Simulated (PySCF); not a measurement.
**doublet [SF2]+: levels of theory compared**

We compute a comparison of 4 runs (UBHLYP/def2-TZVP, UCAM-B3LYP/def2-TZVP, UM06-2X/def2-TZVP, USCS-MP2/def2-TZVP) of doublet [SF2]+. Input form: a Python script.

Program for the calculation: PySCF 2.14.0.

1 further run of the same task is left out (set aside as unsound or not needed). Runs told in other sessions of the task aren't counted.

**Experimental background.**

Sulfur difluoride (SF$_2$), free molecule

Sulfur difluoride is a bent triatomic molecule with a singlet ground state, $\tilde{X}\,^1A_1$ [5]. The data below refer to the gas, except for one set of vibrational frequencies measured in a matrix.

Microwave spectroscopy gives an S–F bond length of $1.5921$ Å and an F–S–F angle of $98.20^\circ$, as compiled in a reference work [2]. A second compilation lists $158.8$ pm and $98^\circ$ [1]. The two lengths differ by about $0.4$ pm, while the angles agree to the nearest degree.

The electric dipole moment is tabulated as $3.50 \times 10^{-30}$ C m [3] and as $1.05$ D [4], which are the same value to the precision quoted.

For the vibrational fundamentals of the ground state, a compilation of gas-phase spectroscopy gives $840$ cm$^{-1}$ for the symmetric stretch $\nu_1$, $357$ cm$^{-1}$ for the bend $\nu_2$ and $809$ cm$^{-1}$ for the antisymmetric stretch $\nu_3$ [7]. Later high-resolution work on the gas places $\nu_3$ a few wavenumbers higher. Compiled values for the matrix-isolated molecule are $825.4$, $357.5$ and $799.2$ cm$^{-1}$ in the same order [6]. The matrix values of the two stretches are thus lower by about $15$ and $10$ cm$^{-1}$, whereas the bend is almost unchanged. Anharmonicity puts the observed stretching fundamentals below the corresponding harmonic frequencies, by roughly $10$ cm$^{-1}$.

Three $5p$ Rydberg states have been observed by mass-selective (3+1) resonance-enhanced multiphoton ionization of $^{32}$SF$_2$, made by a pulsed discharge through SF$_6$ and argon in a molecular beam [5]. Their 0–0 band origins, given as three-photon energies above the vibrationless level of the ground state, are $71837$ cm$^{-1}$ for $\tilde{K}(5p_1)$, $72134$ cm$^{-1}$ for $\tilde{L}(5p_2)$ and $72336$ cm$^{-1}$ for $\tilde{M}(5p_3)$ [5]. These are energies between vibrational levels, and neither vertical excitation energies nor maxima of one-photon absorption. The symmetric S–F stretch, read from the band intervals of each progression, is $915$ cm$^{-1}$ in $\tilde{K}$, $912$ cm$^{-1}$ in $\tilde{L}$ and $926$ cm$^{-1}$ in $\tilde{M}$ [5]. These three frequencies describe the excited states and are to be compared with calculations on those states, not on the ground state.

Sources

[1] a printed reference work, on bonding and geometry of period 3 fluorides
[2] a printed reference work, on gas-phase molecular structures of inorganic molecules
[3] a printed reference work, on dipole and quadrupole moments of gas molecules
[4] a printed reference work, on electric dipole moments of small molecules
[5] "Observation of the 5p Rydberg states of sulfur difluoride radical by resonance-enhanced multiphoton ionization spectroscopy" (2008, arXiv:0808.1200)
[6] a printed reference work, on vibrational frequencies of triatomic metal halide molecules
[7] a printed reference work, on vibrational frequencies of triatomic metal halides

This is context; the session makes no direct comparison.

## Step 1: The molecule

[SF2]+ has 3 atoms, charge +1, and is taken as a doublet. As SMILES of the parent species, `FSF`. The shape is that of a GFN2-xTB optimisation. That shape belongs to the parent species and isn't relaxed for this state.

Bond lengths: F1–S2 1.632 Å, S2–F3 1.632 Å. Angles: F1–S2–F3 97.2°.

## Step 2: The energy at UBHLYP/def2-TZVP (run 1)

Input file job.py:

```python
from pyscf import gto, dft

mol = gto.Mole()
mol.atom = '''
F    0.454740   1.131520   0.375070
S   -0.626960   0.131720  -0.328340
F    0.172220  -1.263230  -0.046730
'''
mol.max_memory = 1860
mol.verbose = 3
mol.charge = 1
mol.basis = 'def2-tzvp'
mol.spin = 1
mol.build()

mf = dft.UKS(mol, xc='bhandhlyp')
mf.grids.level = 5
mf.conv_tol = 1e-10
mf.kernel()
if not mf.converged:
    mf = mf.newton().run(mf.mo_coeff, mf.mo_occ)

etot = mf.e_tot
print('E = %.10f Eh' % etot)
```

On the command line:

```
$ OMP_NUM_THREADS=1 python job.py
```

Standard output:

```text
WARN: HOMO -0.244259337097049 >= LUMO -0.244259337097041

converged SCF energy = -597.45893730871  <S^2> = 0.7585549  2S+1 = 2.0085367
E = -597.4589373087 Eh
```

Run time: 23 s. Hardware: 1 thread of Arm Neoverse V1, shared host; peak memory 0.5 GiB.

## Step 3: The energy at UCAM-B3LYP/def2-TZVP (run 2)

Input file run.py:

```python
from pyscf import gto, dft

mol = gto.M(
    atom='F 0.454740 1.131520 0.375070; S -0.626960 0.131720 -0.328340; F 0.172220 -1.263230 -0.046730',
    max_memory=1860,
    basis='def2-tzvp',
    charge=1,
    verbose=3,
    spin=1,
)

ks = dft.UKS(mol)
ks.xc = 'cam-b3lyp'
ks.conv_tol = 1e-10
ks.grids.level = 5
ks.kernel()
if not ks.converged:
    ks = ks.newton().run(ks.mo_coeff, ks.mo_occ)

e_tot = ks.e_tot
print('E = %.10f Eh' % e_tot)
```

On the command line:

```
$ OMP_NUM_THREADS=1 python run.py
```

Standard output:

```text
WARN: HOMO -0.246421847321763 >= LUMO -0.24642184732177

converged SCF energy = -597.511336294897  <S^2> = 0.75511848  2S+1 = 2.0051119
E = -597.5113362949 Eh
```

Wall time 29 s (1 thread of Arm Neoverse V1, shared host); peak memory 0.5 GiB.

Run 3 isn't shown in full; the table further down has it.

## Step 4: A single-point energy at USCS-MP2/def2-TZVP (run 4)

Input file job.py:

```python
from pyscf import gto, scf, mp

mol = gto.M(
    atom=[
    ('F', (0.454740, 1.131520, 0.375070)),
    ('S', (-0.626960, 0.131720, -0.328340)),
    ('F', (0.172220, -1.263230, -0.046730)),
],
    charge=1,
    basis='def2-tzvp',
    verbose=4,
    spin=1,
    max_memory=1860,
)

mf = scf.UHF(mol)
mf.conv_tol = 1e-10
mf.kernel()
if not mf.converged:
    mf = mf.newton().run(mf.mo_coeff, mf.mo_occ)

pt = mp.MP2(mf, frozen=7).run()
energy = mf.e_tot + 1.2 * pt.e_corr_os + pt.e_corr_ss / 3
print('E = %.10f Eh' % energy)
```

On the command line:

```
$ OMP_NUM_THREADS=1 python job.py
```

Standard output:

```text
PySCF version 2.14.0

[INPUT] num. atoms = 3
[INPUT] num. electrons = 33
[INPUT] charge = 1
[INPUT] spin (= nelec alpha-beta = 2S) = 1
[INPUT] symmetry False subgroup None
[INPUT] Mole.unit = angstrom
[INPUT] Symbol           X                Y                Z      unit          X                Y                Z       unit  Magmom
[INPUT]  1 F      0.454740000000   1.131520000000   0.375070000000 AA    0.859334057885   2.138262904468   0.708779577541 Bohr   0.0
[INPUT]  2 S     -0.626960000000   0.131720000000  -0.328340000000 AA   -1.184782691057   0.248914725128  -0.620472675740 Bohr   0.0
[INPUT]  3 F      0.172220000000  -1.263230000000  -0.046730000000 AA    0.325448633173  -2.387158732334  -0.088306901801 Bohr   0.0

[... 88 lines left out ...]
converged SCF energy = -596.080718983121  <S^2> = 0.77325394  2S+1 = 2.0231203
[... 1 line left out ...]
******** <class 'pyscf.mp.ump2.UMP2'> ********
nocc = (np.int64(10), np.int64(9)), nmo = (92, 92)
frozen orbitals 7
E(UMP2) = -596.734304168331  E_corr = -0.653585185210724
E(SCS-UMP2) = -596.71702412775  E_corr = -0.636305144629561
E_corr(same-spin) = -0.170765858796124
E_corr(oppo-spin) = -0.482819326414599
E = -596.7170241278 Eh
```

Run time: 4.8 s. Hardware: 1 thread of Arm Neoverse V1, shared host; peak memory 0.25 GiB.

## Step 5: Overview of the runs

| run | level | integration grid | frozen core orbitals | energy (Eh) | HOMO energy (eV) | LUMO energy (eV) | ⟨S²⟩ | wall time |
| --- | --- | --- | --- | --- | --- | --- | --- | --- |
| 1 | UBHLYP/def2-TZVP | 5 | – | -597.458937 | -19.35 | -12.22 | 0.759 | 23 s |
| 2 | UCAM-B3LYP/def2-TZVP | 5 | – | -597.511336 | -19.07 | -12.12 | 0.755 | 29 s |
| 3 | UM06-2X/def2-TZVP | 5 | – | -597.447019 | -19.03 | -12.44 | 0.754 | 52 s |
| 4 | USCS-MP2/def2-TZVP | – | 7 | -596.717024 | -22.36 | -8.74 | 0.773 | 4.8 s |

## Step 6: Summary of results

```
                                                         quantity          value
                                              run 4: total energy  -596.71702 Eh
run 4: HOMO energy (Hartree–Fock orbitals) (highest over α and β)      -22.36 eV
 run 4: LUMO energy (Hartree–Fock orbitals) (lowest over α and β)       -8.74 eV
               run 4: correlation energy (7 core orbitals frozen)     -636.3 mEh
                         run 4: ⟨S²⟩ of the reference determinant          0.773
```

Totals of different functionals can't be ranked against each other. All runs together took 1.8 min, the longest 52 s.
